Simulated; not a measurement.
**CdS (P6_3mc): from the first guess to the electronic structure**

Aim: bring CdS (P6_3mc) to zero pressure, then compute its bands, density of states and charges.

Program: an electronic-structure code. Level of theory: DFT r²SCAN, scalar-relativistic, plane waves, PAW (the target; the first runs use scalar-relativistic PBE). These are calculated values, not measurements.

1 further run of the same task is left out (it didn't finish). Runs told in other sessions of the task aren't counted.

**The experiment to reproduce.**

From a printed reference work, data compilation, for a bulk crystal of CdS at 300 K: lattice constant a 4.1354 ± 0.0008 Å; lattice constant c 6.712 ± 0.0007 Å.

From “Isotope dependence of band-gap energy”, 2008, arxiv:0807.2152, for a bulk crystal of CdS: band gap 2.5809 ± 0.0002 eV.

The results are compared with them further down.

### 1 The system as given

The structure is hexagonal, space group P6_3mc (No. 186). The conventional cell has a = 4.149 Å, b = 4.149 Å, c = 6.771 Å, α = 90.00°, β = 90.00°, γ = 120.00°. Around Cd (site symmetry 3m) lie 4 S at 2.52 to 2.61 Å. S (site symmetry 3m) is surrounded by 4 Cd at 2.52 to 2.61 Å.

As a file:

```cif
data_structure
_symmetry_space_group_name_H-M 'P6_3mc'
_symmetry_Int_Tables_number 186
_cell_length_a 4.1485
_cell_length_b 4.1485
_cell_length_c 6.7714
_cell_angle_alpha 90.000
_cell_angle_beta 90.000
_cell_angle_gamma 120.000
_cell_volume 100.93
loop_
_atom_site_label
_atom_site_type_symbol
_atom_site_symmetry_multiplicity
_atom_site_Wyckoff_symbol
_atom_site_fract_x
_atom_site_fract_y
_atom_site_fract_z
_atom_site_occupancy
Cd1 Cd 2 b 0.33333 0.66667 0.00000 1
S1 S 2 b 0.33333 0.66667 0.38500 1
```

### 2 Full relaxation (PBE, 6×6×4 mesh)

input.yaml reads:

```yaml
crystal:
  lattice:
    - [4.1485361787, 0.0, 0.0]
    - [-2.0742680894, 3.5927377193, 0.0]
    - [0.0, 0.0, 6.7714220916]
  atoms:
    - { symbol: Cd, position: [0.3333333333, 0.6666666667, 0.0] }
    - { symbol: Cd, position: [0.6666666667, 0.3333333333, 0.5] }
    - { symbol: S, position: [0.3333333333, 0.6666666667, 0.385] }
    - { symbol: S, position: [0.6666666667, 0.3333333333, 0.885] }
basis:
  ecutwfc: 420
  ecutrho_ratio: 4
kpoints:
  mp_grid: { grid: [6, 6, 4] }
hamiltonian:
  xc: pbe
scf:
  occupations: { method: gaussian, width: 0.05 }
output:
  forces: true
  stress: true
  eigenvalues: true
relax:
  f_tol: 0.03
  max_steps: 60
  cell: { stress_tol: 0.3 }
```

On the command line:

```
$ dft run input.yaml --threads 4 --pin off --max-ram 7168MiB --backend cpu --events-out ev --progress --plain --runs-dir out
```

The log of the run:

```text
Warning: RAYON_NUM_THREADS=4 ignored (pool sized by the plan → 4); use --threads N
Engine: dft, x86_64-unknown-linux-gnu
Pseudopotentials: kind: paw
Pseudopotential: Cd, paw, valence charge 20, recommended cutoff 420 eV (normal), Cd.paw
Pseudopotential: S, paw, valence charge 6, recommended cutoff 420 eV (normal), S.paw
Functional definition: PBE
  parameter kappa = 0.804
  parameter beta = 0.06672455060314922
  exchange = pbe_x(kappa = kappa, mu = beta*pi^2/3)
  correlation = pbe_c(beta = beta)
Crystal: 4 atoms, lattice volume = 100.925 Å³
Basis set: ecut = 420 eV, 1973 PW (Γ), exchange–correlation on 60×60×96 points (8 copies of the dense FFT grid, shifted against one another)
Bands: 32, of which v1, the nominal top of the filled ones, is band 26 counted from 1 (25 counted from 0)
Symmetry: 12 space group operations
Space group: P63mc (ITA 186), of the structure as read, at distance tolerance 4.7e-5 Å
k-points: 21 of 144 (time reversal used)
Non-local potential: Cd, projectors of the file, l = 0: 3, l = 1: 2, l = 2: 2, l = 3: 1
Non-local potential: S, projectors of the file, l = 0: 2, l = 1: 2, l = 2: 2
PAW form: soft (Blöchl's): semilocal exchange-correlation on the pseudo side does not see the compensation charge
PAW one-centre angular grid: Cd, 590 points (default); XC on 64 Gauss nodes
PAW one-centre angular grid: S, 110 points (default); XC on 64 Gauss nodes
Initial density: superposition of atomic densities (neutral atoms: chi_scale 0, normalization atom), corrected by the library's trained network
Initial wavefunctions: pseudopotential atomic-orbital guess
Functional: x = pbe(κ = 0.804, μ = 0.2195149727645171), c = pbe(β = 0.06672455060314922)
SCF iter   1: F=—  HF=-18315.624483 eV  |F-HF|=—  |Δ(HF+E_count)|=         —  Δρ=5.91e-4  dr2=3.95e-4  ethr=1.77e-3  ⟨swp⟩=6.1  Hψ=2676  notcnv=0
preconditioner: auto → Resta (q_TF=auto, 2.443 Å⁻¹)  ε∞=4.6  [insulator: Δε(μ)=1.197 eV  Ē_g=11.608 eV  σ=0.050 eV  W_gap=1.00  n_scr=22 (ndim 8)  ℏωp=22.2 eV  f_vac=0.132  D(μ)=0.00/eV (n_scr^D=0)  ε∞_Penn≈4.6]
SCF iter   2: F=—  HF=-18315.626058 eV  |F-HF|=—  |Δ(HF+E_count)|=   1.58e-3  Δρ=3.04e-4  dr2=1.09e-4  ethr=7.60e-7  ⟨swp⟩=2.8  Hψ=1416  notcnv=0
SCF iter   3: F=—  HF=-18315.626124 eV  |F-HF|=—  |Δ(HF+E_count)|=   6.53e-5  Δρ=1.09e-4  dr2=9.18e-6  ethr=2.10e-7  ⟨swp⟩=2.0  Hψ=1012  notcnv=0
SCF iter   4: F=—  HF=-18315.626051 eV  |F-HF|=—  |Δ(HF+E_count)|=   7.28e-5  Δρ=4.19e-5  dr2=1.51e-6  ethr=1.77e-8  ⟨swp⟩=2.0  Hψ=1013  notcnv=0
iter 5 did not close the SCF: its close was put off for the readings that it lacked (scf_convergence_deferred on its scf_iter line)
SCF iter   5: F=-18315.626054 eV  HF=-18315.626054 eV  |F-HF|=1.15e-7  |Δ(HF+E_count)|=   3.22e-6  Δρ=9.06e-6  dr2=9.32e-8  ethr=2.90e-9  ⟨swp⟩=2.0  Hψ=1013  notcnv=0
SCF iter   6: F=-18315.626054 eV  HF=-18315.626054 eV  |F-HF|=2.97e-9  |Δ(HF+E_count)|=   1.35e-7  Δρ=3.16e-6  dr2=1.36e-8  ethr=1.79e-10  ⟨swp⟩=5.1  Hψ=2900  notcnv=0
SCF 1 converged in 6 iterations: F = -18315.626054 eV  dr2 = 1.36e-8
relax step   1: F+E_penalty+E_count = -18315.62605422 eV  Δ(F+E_penalty+E_count) = +0.000e0 eV  max|allowed force component| = 2.513e-1 eV/Å  Δτ_max = 0.0000 Å  P = +1.903 GPa  Ω = 100.925 Å³  (6 SCF iters, dr2 threshold 1.00e-7 eV, accepted)
Crystal: 4 atoms, lattice volume = 104.103 Å³
Basis set: ecut = 420 eV, 1985 PW (Γ), exchange–correlation on 60×60×96 points (8 copies of the dense FFT grid, shifted against one another)
Initial density: handed on by an earlier stage of this run
Initial wavefunctions: those handed on with the density
iter 1 solved again at ethr=3.40e-6 eV; its pass at ethr=3.10e-3 eV (dr2=1.77e-3 eV) is discarded
SCF iter   1: F=—  HF=-18315.656998 eV  |F-HF|=—  |Δ(HF+E_count)|=         —  Δρ=1.32e-3  dr2=1.85e-3  ethr=3.40e-6  ⟨swp⟩=2.9  Hψ=3598  notcnv=0
preconditioner: auto → Resta (q_TF=auto, 2.430 Å⁻¹)  ε∞=4.6  [insulator: Δε(μ)=1.122 eV  Ē_g=11.478 eV  σ=0.050 eV  W_gap=1.00  n_scr=22 (ndim 8)  ℏωp=21.8 eV  f_vac=0.144  D(μ)=0.00/eV (n_scr^D=0)  ε∞_Penn≈4.6]
SCF iter   2: F=—  HF=-18315.656595 eV  |F-HF|=—  |Δ(HF+E_count)|=   4.03e-4  Δρ=6.47e-4  dr2=4.57e-4  ethr=3.40e-6  ⟨swp⟩=2.5  Hψ=924  notcnv=0
SCF iter   3: F=—  HF=-18315.656557 eV  |F-HF|=—  |Δ(HF+E_count)|=   3.76e-5  Δρ=1.90e-4  dr2=5.08e-5  ethr=8.79e-7  ⟨swp⟩=3.0  Hψ=1079  notcnv=0
SCF iter   4: F=—  HF=-18315.656485 eV  |F-HF|=—  |Δ(HF+E_count)|=   7.21e-5  Δρ=7.97e-5  dr2=8.04e-6  ethr=9.77e-8  ⟨swp⟩=2.0  Hψ=1003  notcnv=0
SCF iter   5: F=—  HF=-18315.656491 eV  |F-HF|=—  |Δ(HF+E_count)|=   6.16e-6  Δρ=2.53e-5  dr2=7.24e-7  ethr=1.55e-8  ⟨swp⟩=2.1  Hψ=1011  notcnv=0
SCF iter   6: F=-18315.656494 eV  HF=-18315.656494 eV  |F-HF|=1.44e-7  |Δ(HF+E_count)|=   2.07e-6  Δρ=5.43e-6  dr2=4.63e-8  ethr=7.69e-10  ⟨swp⟩=6.0  Hψ=2855  notcnv=0
SCF 2 converged in 6 iterations: F = -18315.656494 eV  dr2 = 4.63e-8
relax step   2: F+E_penalty+E_count = -18315.65649371 eV  Δ(F+E_penalty+E_count) = -3.044e-2 eV  max|allowed force component| = 1.060e-1 eV/Å  Δτ_max = 0.0126 Å  P = +0.043 GPa  Ω = 104.103 Å³  energy of the carried Pulay correction = -7.027e-4 eV  (6 SCF iters, dr2 threshold 4.00e-7 eV, accepted)
Crystal: 4 atoms, lattice volume = 104.280 Å³
iter 1 solved again at ethr=7.29e-7 eV; its pass at ethr=3.10e-3 eV (dr2=3.79e-4 eV) is discarded
SCF iter   1: F=—  HF=-18315.659447 eV  |F-HF|=—  |Δ(HF+E_count)|=         —  Δρ=8.65e-4  dr2=4.36e-4  ethr=7.29e-7  ⟨swp⟩=2.5  Hψ=2984  notcnv=0
preconditioner: auto → Resta (q_TF=auto, 2.430 Å⁻¹)  ε∞=4.6  [insulator: Δε(μ)=1.115 eV  Ē_g=11.470 eV  σ=0.050 eV  W_gap=1.00  n_scr=22 (ndim 8)  ℏωp=21.8 eV  f_vac=0.141  D(μ)=0.00/eV (n_scr^D=0)  ε∞_Penn≈4.6]
SCF iter   2: F=—  HF=-18315.659362 eV  |F-HF|=—  |Δ(HF+E_count)|=   8.49e-5  Δρ=4.48e-4  dr2=1.13e-4  ethr=7.29e-7  ⟨swp⟩=2.4  Hψ=936  notcnv=0
SCF iter   3: F=—  HF=-18315.659290 eV  |F-HF|=—  |Δ(HF+E_count)|=   7.22e-5  Δρ=6.98e-5  dr2=6.41e-6  ethr=2.16e-7  ⟨swp⟩=2.1  Hψ=931  notcnv=0
SCF iter   4: F=—  HF=-18315.659292 eV  |F-HF|=—  |Δ(HF+E_count)|=   2.01e-6  Δρ=2.49e-5  dr2=6.24e-7  ethr=1.23e-8  ⟨swp⟩=2.8  Hψ=1100  notcnv=0
SCF iter   5: F=-18315.659292 eV  HF=-18315.659292 eV  |F-HF|=2.37e-8  |Δ(HF+E_count)|=   2.44e-7  Δρ=1.17e-5  dr2=1.18e-7  ethr=7.69e-10  ⟨swp⟩=5.0  Hψ=2658  notcnv=0
SCF 3 converged in 5 iterations: F = -18315.659292 eV  dr2 = 1.18e-7
relax step   3: F+E_penalty+E_count = -18315.65929197 eV  Δ(F+E_penalty+E_count) = -2.798e-3 eV  max|allowed force component| = 2.591e-2 eV/Å  Δτ_max = 0.0112 Å  P = -0.061 GPa  Ω = 104.280 Å³  energy of the carried Pulay correction = -7.409e-4 eV  (5 SCF iters, dr2 threshold 4.00e-7 eV, accepted)
Initial wavefunctions: pseudopotential atomic-orbital guess (no wavefunctions were taken with the density)
iter 1 solved again at ethr=1.18e-7 eV; its pass at ethr=3.10e-3 eV (dr2=6.13e-5 eV) is discarded
SCF iter   1: F=—  HF=-18315.660037 eV  |F-HF|=—  |Δ(HF+E_count)|=         —  Δρ=6.18e-5  dr2=6.95e-7  ethr=1.18e-7  ⟨swp⟩=3.0  Hψ=4455  notcnv=0
preconditioner: auto → Resta (q_TF=auto, 2.430 Å⁻¹)  ε∞=4.6  [insulator: Δε(μ)=1.114 eV  Ē_g=11.469 eV  σ=0.050 eV  W_gap=1.00  n_scr=22 (ndim 8)  ℏωp=21.8 eV  f_vac=0.141  D(μ)=0.00/eV (n_scr^D=0)  ε∞_Penn≈4.6]
SCF iter   2: F=—  HF=-18315.659985 eV  |F-HF|=—  |Δ(HF+E_count)|=   5.20e-5  Δρ=3.07e-5  dr2=2.31e-7  ethr=1.34e-9  ⟨swp⟩=2.4  Hψ=1189  notcnv=0
SCF iter   3: F=—  HF=-18315.659985 eV  |F-HF|=—  |Δ(HF+E_count)|=   4.31e-7  Δρ=6.53e-6  dr2=1.43e-8  ethr=4.44e-10  ⟨swp⟩=2.2  Hψ=936  notcnv=0
SCF iter   4: F=—  HF=-18315.659985 eV  |F-HF|=—  |Δ(HF+E_count)|=   1.95e-8  Δρ=1.12e-6  dr2=2.22e-9  ethr=2.75e-11  ⟨swp⟩=2.6  Hψ=1256  notcnv=0
SCF iter   5: F=-18315.659985 eV  HF=-18315.659985 eV  |F-HF|=2.51e-10  |Δ(HF+E_count)|=   4.17e-9  Δρ=3.33e-7  dr2=1.91e-10  ethr=2.77e-12  ⟨swp⟩=4.0  Hψ=2119  notcnv=0
SCF 4 converged in 5 iterations: F = -18315.659985 eV  dr2 = 1.91e-10
relax step   4: F+E_penalty+E_count = -18315.65998500 eV  Δ(F+E_penalty+E_count) = -6.930e-4 eV  max|allowed force component| = 2.593e-2 eV/Å  Δτ_max = 0.0000 Å  P = -0.065 GPa  Ω = 104.280 Å³  stress off target by 1.24e-1 GPa  SCF on the basis re-selected at this cell (its energy is not comparable with the rows above)  (5 SCF iters)
basis re-selected at this cell: Δ(F+E_penalty+E_count) = -6.930e-4 eV, ΔP = -0.004 GPa vs the last step (what re-selecting the basis moved, of the pressure what is left beyond the Pulay correction that the steps carried, after the strain that the cell walked since its last selection, with what the two solves' SCF thresholds leave and, on support functions, any second-order correction that the steps lacked; it is no measure of the basis error at this ecutwfc). This SCF's stress stands 1.24e-1 GPa from its target on what of the cell is left free (relax.cell.stress_tol is 3.00e-1 GPa) and its largest allowed force component is 2.59e-2 eV/Å (relax.f_tol is 3.00e-2 eV/Å): within both
SCF converged after 5 iterations
Free energy (F): -18315.659985 eV
Harris-Foulkes:  -18315.659985 eV  (|F-HF|=2.51e-10)
Internal energy: -18315.659985 eV  (E = F + TS)
E sigma→0 (E₀):  -18315.659985 eV
Fermi energy:    6.782591 eV
--- Per-component energies (eV) ---
  E_band       = -1042.281749
  E_kinetic    = 1221.677579
  E_local      = -8181.538066  (includes V_loc(G=0)·N_el)
  E_nonlocal   = 124.444608
  E_hartree    = 3750.583529
  E_xc         = -546.769283
  E_vxc        = -616.825591  (∫ρ·V_xc dr)
  E_paw        = -9367.877115  (= ΣΔE_a)
  E_vpaw       = -1091.207495  (= ΣTr[D̂ρ^β])
  E_aug_tail   = 0.000030  (compensation charges beyond the density's cutoff)
  E_ewald      = -5316.181267
  E_smearing   = -0.000000  (= −TS)
  E_closure    = -0.000000  (closes the sum)
  Σ components = -18315.659985   (vs F -18315.659985, Δ=0.00e0)
--- Forces (eV/Å), atoms counted from 1 ---
  atom   1  Cd    -0.00000000     0.00000000     0.02592498
  atom   2  Cd    -0.00000000    -0.00000000     0.02592498
  atom   3  S      0.00000000     0.00000000    -0.02592824
  atom   4  S      0.00000000    -0.00000000    -0.02592824
  max |Σ_I F_I| component: 6.51e-6 eV/Å
--- Stress (GPa, compression-positive) ---
       -0.035555      -0.000000       0.000000
       -0.000000      -0.035555       0.000000
        0.000000       0.000000      -0.123673
  P = ⅓ Tr σ = -0.0649 GPa (-0.649 kbar)
--- Band table (eV; the first three rows and the last of 21) ---
  k-point 0: bands = ["-94.9828", "-94.9828", "-56.0553", "-56.0548", "-56.0545", "-56.0545", "-56.0544", "-56.0544", "-5.8488", "-5.4606", "-1.3079", "-1.3079", "-1.3053", "-1.2350", "-1.2350", "-0.9419", "-0.9419", "-0.8619", "-0.8619", "-0.5509", "2.1585", "5.5360", "5.5360", "6.1958", "6.2247", "6.2247", "7.3389", "8.9371", "12.6866", "12.6866", "13.0043", "13.7362"]
  k-point 1: bands = ["-94.9828", "-94.9828", "-56.0552", "-56.0548", "-56.0545", "-56.0545", "-56.0544", "-56.0544", "-5.7906", "-5.5153", "-1.3001", "-1.3001", "-1.2605", "-1.2486", "-1.2486", "-0.9277", "-0.9277", "-0.8711", "-0.8711", "-0.7739", "2.7018", "5.2312", "5.6316", "5.6316", "6.1181", "6.1181", "8.2136", "9.0077", "12.5129", "12.7542", "12.7542", "13.1788"]
  k-point 2: bands = ["-94.9828", "-94.9828", "-56.0550", "-56.0550", "-56.0545", "-56.0545", "-56.0545", "-56.0545", "-5.6512", "-5.6512", "-1.2772", "-1.2772", "-1.2772", "-1.2772", "-1.0913", "-1.0913", "-0.8970", "-0.8970", "-0.8970", "-0.8970", "3.8867", "3.8867", "5.8693", "5.8693", "5.8693", "5.8693", "8.9716", "8.9716", "12.3398", "12.3398", "13.0216", "13.0216"]
  k-point 20: bands = ["-94.9828", "-94.9828", "-56.0551", "-56.0551", "-56.0547", "-56.0547", "-56.0547", "-56.0547", "-5.3699", "-5.3699", "-1.1400", "-1.1400", "-1.1279", "-1.1279", "-0.9334", "-0.9334", "-0.9273", "-0.9273", "-0.4196", "-0.4196", "2.4327", "2.4327", "3.9873", "3.9873", "5.2163", "5.2163", "10.5386", "10.5386", "12.3473", "12.3473", "12.5831", "12.5831"]
--- Relaxed structure (3 steps of the walk, 3 accepted, 1 SCFs on fresh bases) ---
  F+E_penalty+E_count = -18315.65998500 eV   max|allowed force component| = 2.593e-2 eV/Å   (the final SCF, on the basis selected at the relaxed cell)
  cell:  # Å, volume = 104.2799 Å³
    - [4.201253665242198, 2.9234368220417306e-11, -1.5488883057302152e-18]
    - [-2.1006268326464164, 3.6383924018276095, 7.744441528744447e-19]
    - [-2.5281631975762844e-18, 0.0, 6.8220043237203525]
  atoms:
    - { symbol: Cd, position: [0.3333333333333333, 0.6666666666666667, 0.003516886710842965] }
    - { symbol: Cd, position: [0.6666666666666667, 0.3333333333333333, 0.5035168867108429] }
    - { symbol: S, position: [0.3333333333333333, 0.6666666666666667, 0.3814831132891571] }
    - { symbol: S, position: [0.6666666666666667, 0.3333333333333333, 0.8814831132891571] }
```

Wall time 4 s (4 threads of Intel Xeon Platinum 8488C (Sapphire Rapids), shared host); peak memory 0.48 GiB.

The steps of the relaxation:

| step | energy from step 1 (meV/atom) | largest force component (eV/Å) | pressure (GPa) | volume (Å³/atom) |
| --- | --- | --- | --- | --- |
| 1 | 0.0 | 0.251 | 1.90 | 25.231 |
| 2 | -7.6 | 0.106 | 0.04 | 26.026 |
| 3 | -8.3 | 0.026 | -0.06 | 26.070 |
| 4 | -8.5 | 0.026 | -0.06 | 26.070 |

Step 1 is the start. Step 4 repeats the geometry before it on a plane-wave basis chosen anew for the final cell, which shifts the energy by -0.2 meV/atom.

In short: volume 26.070 Å³/atom, pressure -0.06 GPa, mesh gap 1.11 eV.

(Continued in part 2 of 4.)
